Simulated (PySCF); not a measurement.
# CH₃ radical: electronic structure in real space, part 2 of 2

For CH₃ radical, the scripts below analyse its density (charges, bond critical points, surface potential), measure its response to a uniform field and see where an electron leaves and enters.

PySCF 2.14.0; Gaussian basis, gas phase. The steps go on from the part before.

**4. Response to an electric field (TPSS/6-311+g**)**

input.py reads:

```python
import numpy as np
from pyscf import gto, scf, dft
from pyscf.scf import atom_ks, atom_hf
from scipy.linalg import block_diag

def solve(mol, dm0=None, hcore=None):
    mf = (dft.UKS if mol.spin else dft.RKS)(mol, xc='tpss')
    mf.grids.level = 3
    mf = mf.density_fit(auxbasis='def2-universal-jkfit')
    mf.conv_tol, mf.max_cycle = 1e-8, 80
    if hcore is not None:
        mf.get_hcore = lambda *args: hcore
    mf.kernel(dm0)
    if not mf.converged:
        mf = mf.newton().run(mf.mo_coeff, mf.mo_occ, max_cycle=30)
    assert mf.converged, 'SCF not converged'
    return mf

mol = gto.M(atom='''
C      0.00000     0.00000     0.00000
H      1.04339     0.22550     0.00000
H     -0.71697     0.79085     0.00000
H     -0.32640    -1.01635     0.00000
''', basis='6-311+g**', charge=0, spin=1, verbose=4)
field = np.array([0.008, 0.0, 0.0])  # atomic units
mol.set_common_orig(mol.atom_charges() @ mol.atom_coords() / mol.atom_charges().sum())
mf = solve(mol)
out = dict(dm0=mf.make_rdm1(), d0=mf.dip_moment(unit='AU'), e0=mf.e_tot)
for name, sign in (('p', 1), ('m', -1)):
    h = mf.get_hcore() + sign * np.einsum('x,xij->ij', field, mol.intor('int1e_r'))
    mi = solve(mol, mf.make_rdm1(), h)
    out.update({'dm' + name: mi.make_rdm1(), 'd' + name: mi.dip_moment(unit='AU'), 'e' + name: mi.e_tot})
# spherically averaged free atoms, for the promolecule
atm = atom_ks.get_atm_nrks(mol, xc='tpss')
pro = block_diag(*[(atm[a[0]][2] * atm[a[0]][3]) @ atm[a[0]][2].T for a in mol._atom])
np.savez('result.npz', pro=pro, **out)
```

Launch:

```sh
$ OMP_NUM_THREADS=1 python input.py
```

What it wrote:

```text
[ENV] PYSCF_TMPDIR <dir>
[ENV] PYSCF_MAX_MEMORY 1650
[INPUT] verbose = 4
[INPUT] num. atoms = 4
[INPUT] num. electrons = 9
[INPUT] charge = 0
[INPUT] spin (= nelec alpha-beta = 2S) = 1
[INPUT] symmetry False subgroup None
[INPUT] Mole.unit = angstrom
[INPUT] Symbol           X                Y                Z      unit          X                Y                Z       unit  Magmom
[INPUT]  1 C      0.000000000000   0.000000000000   0.000000000000 AA    0.000000000000   0.000000000000   0.000000000000 Bohr   0.0
[INPUT]  2 H      1.043390000000   0.225500000000   0.000000000000 AA    1.971721341110   0.426133241089   0.000000000000 Bohr   0.0
[INPUT]  3 H     -0.716970000000   0.790850000000   0.000000000000 AA   -1.354876939529   1.494489905612   0.000000000000 Bohr   0.0
[INPUT]  4 H     -0.326400000000  -1.016350000000   0.000000000000 AA   -0.616806607058  -1.920623146702   0.000000000000 Bohr   0.0

nuclear repulsion = 9.78173185034249
number of shells = 22
number of NR pGTOs = 59
number of NR cGTOs = 40
basis = 6-311+g**
ecp = {}

******** <class 'pyscf.df.df_jk.DFUKS'> ********
method = DFUKS
initial guess = minao
damping factor = 0
level_shift factor = 0
DIIS = <class 'pyscf.scf.diis.CDIIS'>
diis_start_cycle = 1
diis_space = 8
diis_damp = 0
SCF conv_tol = 1e-08
SCF conv_tol_grad = None
SCF max_cycles = 80
direct_scf = False
number electrons alpha = 5  beta = 4
XC library pyscf.dft.libxc version 7.0.0
    S. Lehtola, C. Steigemann, M. J.T. Oliveira, and M. A.L. Marques.,  SoftwareX 7, 1–5 (2018)
XC functionals = tpss
    J. Tao, J. P. Perdew, V. N. Staroverov, and G. E. Scuseria.,  Phys. Rev. Lett. 91, 146401 (2003)
    J. P. Perdew, J. Tao, V. N. Staroverov, and G. E. Scuseria.,  J. Chem. Phys. 120, 6898 (2004)
    J. Tao, J. P. Perdew, V. N. Staroverov, and G. E. Scuseria.,  Phys. Rev. Lett. 91, 146401 (2003)
    J. P. Perdew, J. Tao, V. N. Staroverov, and G. E. Scuseria.,  J. Chem. Phys. 120, 6898 (2004)
radial grids:
    Treutler-Ahlrichs [JCP 102, 346 (1995); DOI:10.1063/1.469408] (M4) radial grids

becke partition: Becke, JCP 88, 2547 (1988); DOI:10.1063/1.454033
pruning grids: <function nwchem_prune at 0xef05a0dff600>
grids dens level: 3
symmetrized grids: False
atomic radii adjust function: <function treutler_atomic_radii_adjust at 0xef05a0e34540>
small_rho_cutoff = 0
Set gradient conv threshold to 0.0001
tot grids = 43544
init E= -39.6890903979805
[... the frontier-level lines of each cycle are left out ...]


cycle= 1 E= -39.8446067676117  delta_E= -0.156  |g|= 0.159  |ddm|= 0.862
cycle= 2 E= -39.8405669658923  delta_E= 0.00404  |g|= 0.183  |ddm|= 0.227
cycle= 3 E= -39.8596142222108  delta_E= -0.019  |g|= 0.0101  |ddm|= 0.127
cycle= 4 E= -39.859699994587  delta_E= -8.58e-05  |g|= 0.00231  |ddm|= 0.0111
cycle= 5 E= -39.8597067250076  delta_E= -6.73e-06  |g|= 0.000375  |ddm|= 0.00379
cycle= 6 E= -39.8597068870471  delta_E= -1.62e-07  |g|= 2.55e-05  |ddm|= 0.00056
cycle= 7 E= -39.8597068877161  delta_E= -6.69e-10  |g|= 3.19e-06  |ddm|= 3.95e-05
Extra cycle  E= -39.8597068877204  delta_E= -4.33e-12  |g|= 2.81e-06  |ddm|= 4.67e-06
converged SCF energy = -39.8597068877204  <S^2> = 0.75455821  2S+1 = 2.004553
Dipole moment(X, Y, Z, A.U.): -0.00000,  0.00000,  0.00000

******** <class 'pyscf.df.df_jk.DFUKS'> ********
method = DFUKS
initial guess = minao
damping factor = 0
level_shift factor = 0
DIIS = <class 'pyscf.scf.diis.CDIIS'>
diis_start_cycle = 1
diis_space = 8
diis_damp = 0
SCF conv_tol = 1e-08
SCF conv_tol_grad = None
SCF max_cycles = 80
direct_scf = False
number electrons alpha = 5  beta = 4
XC library pyscf.dft.libxc version 7.0.0
    S. Lehtola, C. Steigemann, M. J.T. Oliveira, and M. A.L. Marques.,  SoftwareX 7, 1–5 (2018)
XC functionals = tpss
    J. Tao, J. P. Perdew, V. N. Staroverov, and G. E. Scuseria.,  Phys. Rev. Lett. 91, 146401 (2003)
    J. P. Perdew, J. Tao, V. N. Staroverov, and G. E. Scuseria.,  J. Chem. Phys. 120, 6898 (2004)
    J. Tao, J. P. Perdew, V. N. Staroverov, and G. E. Scuseria.,  Phys. Rev. Lett. 91, 146401 (2003)
    J. P. Perdew, J. Tao, V. N. Staroverov, and G. E. Scuseria.,  J. Chem. Phys. 120, 6898 (2004)
radial grids:
    Treutler-Ahlrichs [JCP 102, 346 (1995); DOI:10.1063/1.469408] (M4) radial grids

becke partition: Becke, JCP 88, 2547 (1988); DOI:10.1063/1.454033
pruning grids: <function nwchem_prune at 0xef05a0dff600>
grids dens level: 3
symmetrized grids: False
atomic radii adjust function: <function treutler_atomic_radii_adjust at 0xef05a0e34540>
small_rho_cutoff = 0
Overwritten attributes  get_hcore  of <class 'pyscf.df.df_jk.DFUKS'>
Set gradient conv threshold to 0.0001
tot grids = 43544
init E= -39.8597068619446
cycle= 1 E= -39.8600628378484  delta_E= -0.000356  |g|= 0.00882  |ddm|= 0.0651
cycle= 2 E= -39.8601029089446  delta_E= -4.01e-05  |g|= 0.00498  |ddm|= 0.0154
cycle= 3 E= -39.8601194517792  delta_E= -1.65e-05  |g|= 0.00027  |ddm|= 0.0052
cycle= 4 E= -39.860119474828  delta_E= -2.3e-08  |g|= 0.000173  |ddm|= 0.000286
cycle= 5 E= -39.8601194910743  delta_E= -1.62e-08  |g|= 1.22e-05  |ddm|= 0.000114
cycle= 6 E= -39.860119491228  delta_E= -1.54e-10  |g|= 3.03e-06  |ddm|= 1.72e-05
Extra cycle  E= -39.8601194912364  delta_E= -8.36e-12  |g|= 1.18e-06  |ddm|= 3.76e-06
converged SCF energy = -39.8601194912364  <S^2> = 0.75455975  2S+1 = 2.0045546
Dipole moment(X, Y, Z, A.U.):  0.10305, -0.00034, -0.00000

******** <class 'pyscf.df.df_jk.DFUKS'> ********
method = DFUKS
initial guess = minao
damping factor = 0
level_shift factor = 0
DIIS = <class 'pyscf.scf.diis.CDIIS'>
diis_start_cycle = 1
diis_space = 8
diis_damp = 0
SCF conv_tol = 1e-08
SCF conv_tol_grad = None
SCF max_cycles = 80
direct_scf = False
number electrons alpha = 5  beta = 4
XC library pyscf.dft.libxc version 7.0.0
    S. Lehtola, C. Steigemann, M. J.T. Oliveira, and M. A.L. Marques.,  SoftwareX 7, 1–5 (2018)
XC functionals = tpss
    J. Tao, J. P. Perdew, V. N. Staroverov, and G. E. Scuseria.,  Phys. Rev. Lett. 91, 146401 (2003)
    J. P. Perdew, J. Tao, V. N. Staroverov, and G. E. Scuseria.,  J. Chem. Phys. 120, 6898 (2004)
    J. Tao, J. P. Perdew, V. N. Staroverov, and G. E. Scuseria.,  Phys. Rev. Lett. 91, 146401 (2003)
    J. P. Perdew, J. Tao, V. N. Staroverov, and G. E. Scuseria.,  J. Chem. Phys. 120, 6898 (2004)
radial grids:
    Treutler-Ahlrichs [JCP 102, 346 (1995); DOI:10.1063/1.469408] (M4) radial grids

becke partition: Becke, JCP 88, 2547 (1988); DOI:10.1063/1.454033
pruning grids: <function nwchem_prune at 0xef05a0dff600>
grids dens level: 3
symmetrized grids: False
atomic radii adjust function: <function treutler_atomic_radii_adjust at 0xef05a0e34540>
small_rho_cutoff = 0
Set gradient conv threshold to 0.0001
tot grids = 43544
init E= -39.8597069134963
cycle= 1 E= -39.8600637569079  delta_E= -0.000357  |g|= 0.00894  |ddm|= 0.0665
cycle= 2 E= -39.8601044427305  delta_E= -4.07e-05  |g|= 0.00512  |ddm|= 0.0161
cycle= 3 E= -39.8601219417199  delta_E= -1.75e-05  |g|= 0.000269  |ddm|= 0.00545
cycle= 4 E= -39.8601219647212  delta_E= -2.3e-08  |g|= 0.000174  |ddm|= 0.000289
cycle= 5 E= -39.8601219811459  delta_E= -1.64e-08  |g|= 1.28e-05  |ddm|= 0.000115
cycle= 6 E= -39.8601219813148  delta_E= -1.69e-10  |g|= 3.15e-06  |ddm|= 1.8e-05
Extra cycle  E= -39.860121981324  delta_E= -9.21e-12  |g|= 1.21e-06  |ddm|= 3.91e-06
converged SCF energy = -39.860121981324  <S^2> = 0.75455973  2S+1 = 2.0045545
Dipole moment(X, Y, Z, A.U.): -0.10397, -0.00034, -0.00000
Spherically averaged atomic KS for {'C', 'H'}

******** <class 'pyscf.scf.atom_ks.AtomSphAverageRKS'> ********
method = AtomSphAverageRKS
initial guess = vsap
damping factor = 0
level_shift factor = 0
diis_start_cycle = 1
diis_space = 12
SCF conv_tol = 1e-09
SCF conv_tol_grad = None
SCF max_cycles = 50
direct_scf = True
direct_scf_tol = 1e-13
XC library pyscf.dft.libxc version 7.0.0
    S. Lehtola, C. Steigemann, M. J.T. Oliveira, and M. A.L. Marques.,  SoftwareX 7, 1–5 (2018)
XC functionals = tpss
    J. Tao, J. P. Perdew, V. N. Staroverov, and G. E. Scuseria.,  Phys. Rev. Lett. 91, 146401 (2003)
    J. P. Perdew, J. Tao, V. N. Staroverov, and G. E. Scuseria.,  J. Chem. Phys. 120, 6898 (2004)
    J. Tao, J. P. Perdew, V. N. Staroverov, and G. E. Scuseria.,  Phys. Rev. Lett. 91, 146401 (2003)
    J. P. Perdew, J. Tao, V. N. Staroverov, and G. E. Scuseria.,  J. Chem. Phys. 120, 6898 (2004)
radial grids:
    Treutler-Ahlrichs [JCP 102, 346 (1995); DOI:10.1063/1.469408] (M4) radial grids

becke partition: Becke, JCP 88, 2547 (1988); DOI:10.1063/1.454033
pruning grids: <function nwchem_prune at 0xef05a0dff600>
grids dens level: 3
symmetrized grids: False
atomic radii adjust function: <function treutler_atomic_radii_adjust at 0xef05a0e34540>
User specified grid scheme (100, 434)
small_rho_cutoff = 0
Set gradient conv threshold to 3.16228e-05
tot grids = 24752
init E= -27.9285954888128
cycle= 1 E= -27.9794466211094  delta_E= -0.0509  |g|=    0  |ddm|= 0.699
cycle= 2 E= -27.9913746126527  delta_E= -0.0119  |g|=    0  |ddm|= 0.55
cycle= 3 E= -28.0160378624211  delta_E= -0.0247  |g|=    0  |ddm|= 0.263
cycle= 4 E= -28.0162170417566  delta_E= -0.000179  |g|=    0  |ddm|= 0.0564
cycle= 5 E= -28.0164544700532  delta_E= -0.000237  |g|=    0  |ddm|= 0.0279
cycle= 6 E= -28.016457229377  delta_E= -2.76e-06  |g|=    0  |ddm|= 0.00686
cycle= 7 E= -28.0164607868009  delta_E= -3.56e-06  |g|=    0  |ddm|= 0.00343
cycle= 8 E= -28.0164608285409  delta_E= -4.17e-08  |g|=    0  |ddm|= 0.000842
cycle= 9 E= -28.0164608821263  delta_E= -5.36e-08  |g|=    0  |ddm|= 0.000421
cycle= 10 E= -28.0164608827576  delta_E= -6.31e-10  |g|=    0  |ddm|= 0.000104
Extra cycle  E= -28.0164608831165  delta_E= -3.59e-10  |g|=    0  |ddm|= 7.81e-05
Atomic HF for atom  C  converged. SCF energy = -28.0164608831165

******** <class 'pyscf.scf.atom_ks.AtomSphAverageRKS'> ********
method = AtomSphAverageRKS
initial guess = vsap
damping factor = 0
level_shift factor = 0
diis_start_cycle = 1
diis_space = 12
SCF conv_tol = 1e-09
SCF conv_tol_grad = None
SCF max_cycles = 50
direct_scf = True
direct_scf_tol = 1e-13
XC library pyscf.dft.libxc version 7.0.0
    S. Lehtola, C. Steigemann, M. J.T. Oliveira, and M. A.L. Marques.,  SoftwareX 7, 1–5 (2018)
XC functionals = tpss
    J. Tao, J. P. Perdew, V. N. Staroverov, and G. E. Scuseria.,  Phys. Rev. Lett. 91, 146401 (2003)
    J. P. Perdew, J. Tao, V. N. Staroverov, and G. E. Scuseria.,  J. Chem. Phys. 120, 6898 (2004)
    J. Tao, J. P. Perdew, V. N. Staroverov, and G. E. Scuseria.,  Phys. Rev. Lett. 91, 146401 (2003)
    J. P. Perdew, J. Tao, V. N. Staroverov, and G. E. Scuseria.,  J. Chem. Phys. 120, 6898 (2004)
radial grids:
    Treutler-Ahlrichs [JCP 102, 346 (1995); DOI:10.1063/1.469408] (M4) radial grids

becke partition: Becke, JCP 88, 2547 (1988); DOI:10.1063/1.454033
pruning grids: <function nwchem_prune at 0xef05a0dff600>
grids dens level: 3
symmetrized grids: False
atomic radii adjust function: <function treutler_atomic_radii_adjust at 0xef05a0e34540>
User specified grid scheme (100, 434)
small_rho_cutoff = 0
Set gradient conv threshold to 3.16228e-05
tot grids = 26240
init E= 9.33830392479079
cycle= 1 E= 9.32360743692999  delta_E= -0.0147  |g|=    0  |ddm|= 0.335
cycle= 2 E= 9.32354867642798  delta_E= -5.88e-05  |g|=    0  |ddm|= 0.0179
cycle= 3 E= 9.32354792404555  delta_E= -7.52e-07  |g|=    0  |ddm|= 0.00255
cycle= 4 E= 9.32354791490892  delta_E= -9.14e-09  |g|=    0  |ddm|= 0.000234
cycle= 5 E= 9.32354791479738  delta_E= -1.12e-10  |g|=    0  |ddm|= 3.05e-05
Extra cycle  E= 9.32354791479602  delta_E= -1.36e-12  |g|=    0  |ddm|= 2.95e-06
Atomic HF for atom  H  converged. SCF energy = 9.32354791479602
```

Run time: 9.2 s. Hardware: 1 thread of Arm Neoverse V1, shared host; peak memory 0.2 GiB.

**5. Post-processing**

Change of the density in a field of 0.41 V/Å.

The induced dipole is 0.26 D (along the field); α along this axis, from the fields in both directions, is 13 bohr³ (1.9 Å³).

Electrons gather most on H3 (Hirshfeld charge changes by −0.010 e) and leave H2 most (+0.015 e); 0.031 electrons are displaced in all.

**6. Removing and adding an electron (HF/def2-tzvp)**

input.py reads:

```python
import numpy as np
from pyscf import gto, scf, dft
from pyscf.scf import atom_ks, atom_hf
from scipy.linalg import block_diag

def solve(mol, dm0=None, hcore=None):
    mf = scf.UHF(mol) if mol.spin else scf.RHF(mol)
    mf = mf.density_fit(auxbasis='def2-universal-jkfit')
    mf.conv_tol, mf.max_cycle = 1e-8, 80
    if hcore is not None:
        mf.get_hcore = lambda *args: hcore
    mf.kernel(dm0)
    if not mf.converged:
        mf = mf.newton().run(mf.mo_coeff, mf.mo_occ, max_cycle=30)
    assert mf.converged, 'SCF not converged'
    return mf

mol = gto.M(atom='''
C      0.00000     0.00000     0.00000
H      1.04339     0.22550     0.00000
H     -0.71697     0.79085     0.00000
H     -0.32640    -1.01635     0.00000
''', basis='def2-tzvp', charge=0, spin=1, verbose=4)
mf = solve(mol)
out = dict(e0=mf.e_tot, dm0=mf.make_rdm1(), c=mf.mo_coeff, occ=mf.mo_occ, eps=mf.mo_energy)
for name, dq, spin in [('cation', 1, 0), ('anion', -1, 0)]:
    ion = mol.copy().set(charge=mol.charge + dq, spin=spin).build()
    mi = solve(ion)
    if spin and dq > 0 and mol.nao < 130:
        c, _, stable, _ = mi.stability(return_status=True)
        if not stable:
            mi = solve(ion, mi.make_rdm1(c, mi.mo_occ))
    print(name, 'vertical energy change / eV', (mi.e_tot - mf.e_tot) * 27.211386)
    out.update({'e_' + name: mi.e_tot, 'dm_' + name: mi.make_rdm1(), 's2_' + name: mi.spin_square()[0], 'eps_' + name: mi.mo_energy, 'occ_' + name: mi.mo_occ})
# spherically averaged free atoms, for the promolecule
atm = scf.atom_hf.get_atm_nrhf(mol)
pro = block_diag(*[(atm[a[0]][2] * atm[a[0]][3]) @ atm[a[0]][2].T for a in mol._atom])
np.savez('result.npz', pro=pro, **out)
```

Launch:

```sh
$ OMP_NUM_THREADS=1 python input.py
```

What it wrote:

```text
[ENV] PYSCF_TMPDIR <dir>
[ENV] PYSCF_MAX_MEMORY 1650
[INPUT] verbose = 4
[INPUT] num. atoms = 4
[INPUT] num. electrons = 9
[INPUT] charge = 0
[INPUT] spin (= nelec alpha-beta = 2S) = 1
[INPUT] symmetry False subgroup None
[INPUT] Mole.unit = angstrom
[INPUT] Symbol           X                Y                Z      unit          X                Y                Z       unit  Magmom
[INPUT]  1 C      0.000000000000   0.000000000000   0.000000000000 AA    0.000000000000   0.000000000000   0.000000000000 Bohr   0.0
[INPUT]  2 H      1.043390000000   0.225500000000   0.000000000000 AA    1.971721341110   0.426133241089   0.000000000000 Bohr   0.0
[INPUT]  3 H     -0.716970000000   0.790850000000   0.000000000000 AA   -1.354876939529   1.494489905612   0.000000000000 Bohr   0.0
[INPUT]  4 H     -0.326400000000  -1.016350000000   0.000000000000 AA   -0.616806607058  -1.920623146702   0.000000000000 Bohr   0.0

nuclear repulsion = 9.78173185034249
number of shells = 23
number of NR pGTOs = 70
number of NR cGTOs = 49
basis = def2-tzvp
ecp = {}

******** <class 'pyscf.df.df_jk.DFUHF'> ********
method = DFUHF
initial guess = minao
damping factor = 0
level_shift factor = 0
DIIS = <class 'pyscf.scf.diis.CDIIS'>
diis_start_cycle = 1
diis_space = 8
diis_damp = 0
SCF conv_tol = 1e-08
SCF conv_tol_grad = None
SCF max_cycles = 80
direct_scf = False
number electrons alpha = 5  beta = 4
Set gradient conv threshold to 0.0001
******** <class 'pyscf.df.df.DF'> ********
auxbasis = def2-universal-jkfit
init E= -39.3524836067833
[... the frontier-level lines of each cycle are left out ...]


cycle= 1 E= -39.5611487938789  delta_E= -0.209  |g|= 0.141  |ddm|= 0.801
cycle= 2 E= -39.5756248894786  delta_E= -0.0145  |g|= 0.049  |ddm|= 0.12
cycle= 3 E= -39.5772857173101  delta_E= -0.00166  |g|= 0.0178  |ddm|= 0.041
cycle= 4 E= -39.577643877776  delta_E= -0.000358  |g|= 0.00782  |ddm|= 0.0209
cycle= 5 E= -39.5777657444738  delta_E= -0.000122  |g|= 0.00255  |ddm|= 0.0165
cycle= 6 E= -39.5777799777139  delta_E= -1.42e-05  |g|= 0.000522  |ddm|= 0.0064
cycle= 7 E= -39.577780508367  delta_E= -5.31e-07  |g|= 0.000123  |ddm|= 0.0012
cycle= 8 E= -39.577780536463  delta_E= -2.81e-08  |g|= 1.92e-05  |ddm|= 0.000325
cycle= 9 E= -39.5777805370128  delta_E= -5.5e-10  |g|= 3.83e-06  |ddm|= 4.3e-05
Extra cycle  E= -39.5777805370306  delta_E= -1.78e-11  |g|= 1.88e-06  |ddm|= 4.54e-06
converged SCF energy = -39.5777805370306  <S^2> = 0.76123196  2S+1 = 2.0112006

******** <class 'pyscf.df.df_jk.DFRHF'> ********
method = DFRHF
initial guess = minao
damping factor = 0
level_shift factor = 0
DIIS = <class 'pyscf.scf.diis.CDIIS'>
diis_start_cycle = 1
diis_space = 8
diis_damp = 0
SCF conv_tol = 1e-08
SCF conv_tol_grad = None
SCF max_cycles = 80
direct_scf = False
Set gradient conv threshold to 0.0001
Initial guess from minao.
******** <class 'pyscf.df.df.DF'> ********
auxbasis = def2-universal-jkfit
init E= -39.3524836067833
cycle= 1 E= -39.1727187673584  delta_E= 0.18  |g|= 0.451  |ddm|= 1.06
cycle= 2 E= -39.2437941639856  delta_E= -0.0711  |g|= 0.128  |ddm|= 0.359
cycle= 3 E= -39.2471433385913  delta_E= -0.00335  |g|= 0.0187  |ddm|= 0.0963
cycle= 4 E= -39.247296382895  delta_E= -0.000153  |g|= 0.00185  |ddm|= 0.0286
cycle= 5 E= -39.2472978580041  delta_E= -1.48e-06  |g|= 0.000203  |ddm|= 0.00281
cycle= 6 E= -39.2472978747172  delta_E= -1.67e-08  |g|= 1.32e-05  |ddm|= 0.000302
cycle= 7 E= -39.2472978747906  delta_E= -7.34e-11  |g|= 1.4e-06  |ddm|= 2.51e-05
Extra cycle  E= -39.2472978747916  delta_E= -9.66e-13  |g|= 4.55e-07  |ddm|= 1.68e-06
converged SCF energy = -39.2472978747916
cation vertical energy change / eV 8.99289128849401

******** <class 'pyscf.df.df_jk.DFRHF'> ********
method = DFRHF
initial guess = minao
damping factor = 0
level_shift factor = 0
DIIS = <class 'pyscf.scf.diis.CDIIS'>
diis_start_cycle = 1
diis_space = 8
diis_damp = 0
SCF conv_tol = 1e-08
SCF conv_tol_grad = None
SCF max_cycles = 80
direct_scf = False
Set gradient conv threshold to 0.0001
******** <class 'pyscf.df.df.DF'> ********
auxbasis = def2-universal-jkfit
init E= -39.3524836067833
cycle= 1 E= -39.4586885775127  delta_E= -0.106  |g|= 0.358  |ddm|=  1.2
cycle= 2 E= -39.4918053312657  delta_E= -0.0331  |g|= 0.206  |ddm|= 0.529
cycle= 3 E= -39.5024166373205  delta_E= -0.0106  |g|= 0.0206  |ddm|= 0.128
cycle= 4 E= -39.502686710629  delta_E= -0.00027  |g|= 0.00482  |ddm|= 0.0399
cycle= 5 E= -39.5027103833536  delta_E= -2.37e-05  |g|= 0.00144  |ddm|= 0.0112
cycle= 6 E= -39.5027126796635  delta_E= -2.3e-06  |g|= 0.00021  |ddm|= 0.00499
cycle= 7 E= -39.5027127121788  delta_E= -3.25e-08  |g|= 1.77e-05  |ddm|= 0.000767
cycle= 8 E= -39.5027127123941  delta_E= -2.15e-10  |g|= 2.74e-06  |ddm|= 6.31e-05
Extra cycle  E= -39.5027127123988  delta_E= -4.61e-12  |g|= 9.66e-07  |ddm|= 7.25e-06
converged SCF energy = -39.5027127123988
anion vertical energy change / eV 2.042699552238198
Spherically averaged atomic HF for {'C', 'H'}

******** <class 'pyscf.scf.atom_hf.AtomSphAverageRHF'> ********
method = AtomSphAverageRHF
initial guess = minao
damping factor = 0
level_shift factor = 0
DIIS = <class 'pyscf.scf.diis.CDIIS'>
diis_start_cycle = 1
diis_space = 8
diis_damp = 0
SCF conv_tol = 1e-09
SCF conv_tol_grad = None
SCF max_cycles = 50
direct_scf = True
direct_scf_tol = 1e-13
atom = C
Set gradient conv threshold to 3.16228e-05
init E= -37.2852691175423
cycle= 1 E= -37.3316491299503  delta_E= -0.0464  |g|=    0  |ddm|= 0.417
cycle= 2 E= -37.3386686158948  delta_E= -0.00702  |g|=    0  |ddm|= 0.195
cycle= 3 E= -37.3400976281246  delta_E= -0.00143  |g|=    0  |ddm|= 0.0534
cycle= 4 E= -37.3401094623504  delta_E= -1.18e-05  |g|=    0  |ddm|= 0.00784
cycle= 5 E= -37.3401095150855  delta_E= -5.27e-08  |g|=    0  |ddm|= 0.000642
cycle= 6 E= -37.3401095158364  delta_E= -7.51e-10  |g|=    0  |ddm|= 7.73e-05
Extra cycle  E= -37.3401095158372  delta_E= -7.82e-13  |g|=    0  |ddm|= 4.39e-06
Atomic HF for atom  C  converged. SCF energy = -37.3401095158372

******** 1 electron system ********
Atomic HF for atom  H  converged. SCF energy = -0.499809832231889
```

It took 0.94 s on 1 thread of Arm Neoverse V1, shared host; peak memory 0.2 GiB.

**7. Outcome**

What follows sums up all 2 parts.

```
                                       quantity            value
             dipole moment (CAM-B3LYP/6-311g**)           0.00 D
                HOMO, LUMO (CAM-B3LYP/6-311g**)  -8.09, -0.25 eV
polarisability along the field (TPSS/6-311+g**)       12.9 bohr³
```

At CAM-B3LYP/6-311g**: The highest Hirshfeld charge is on H2, H3 and H4 (+0.04 e), the lowest on C1 (−0.13 e). All values hold at the given geometry, in the gas phase.
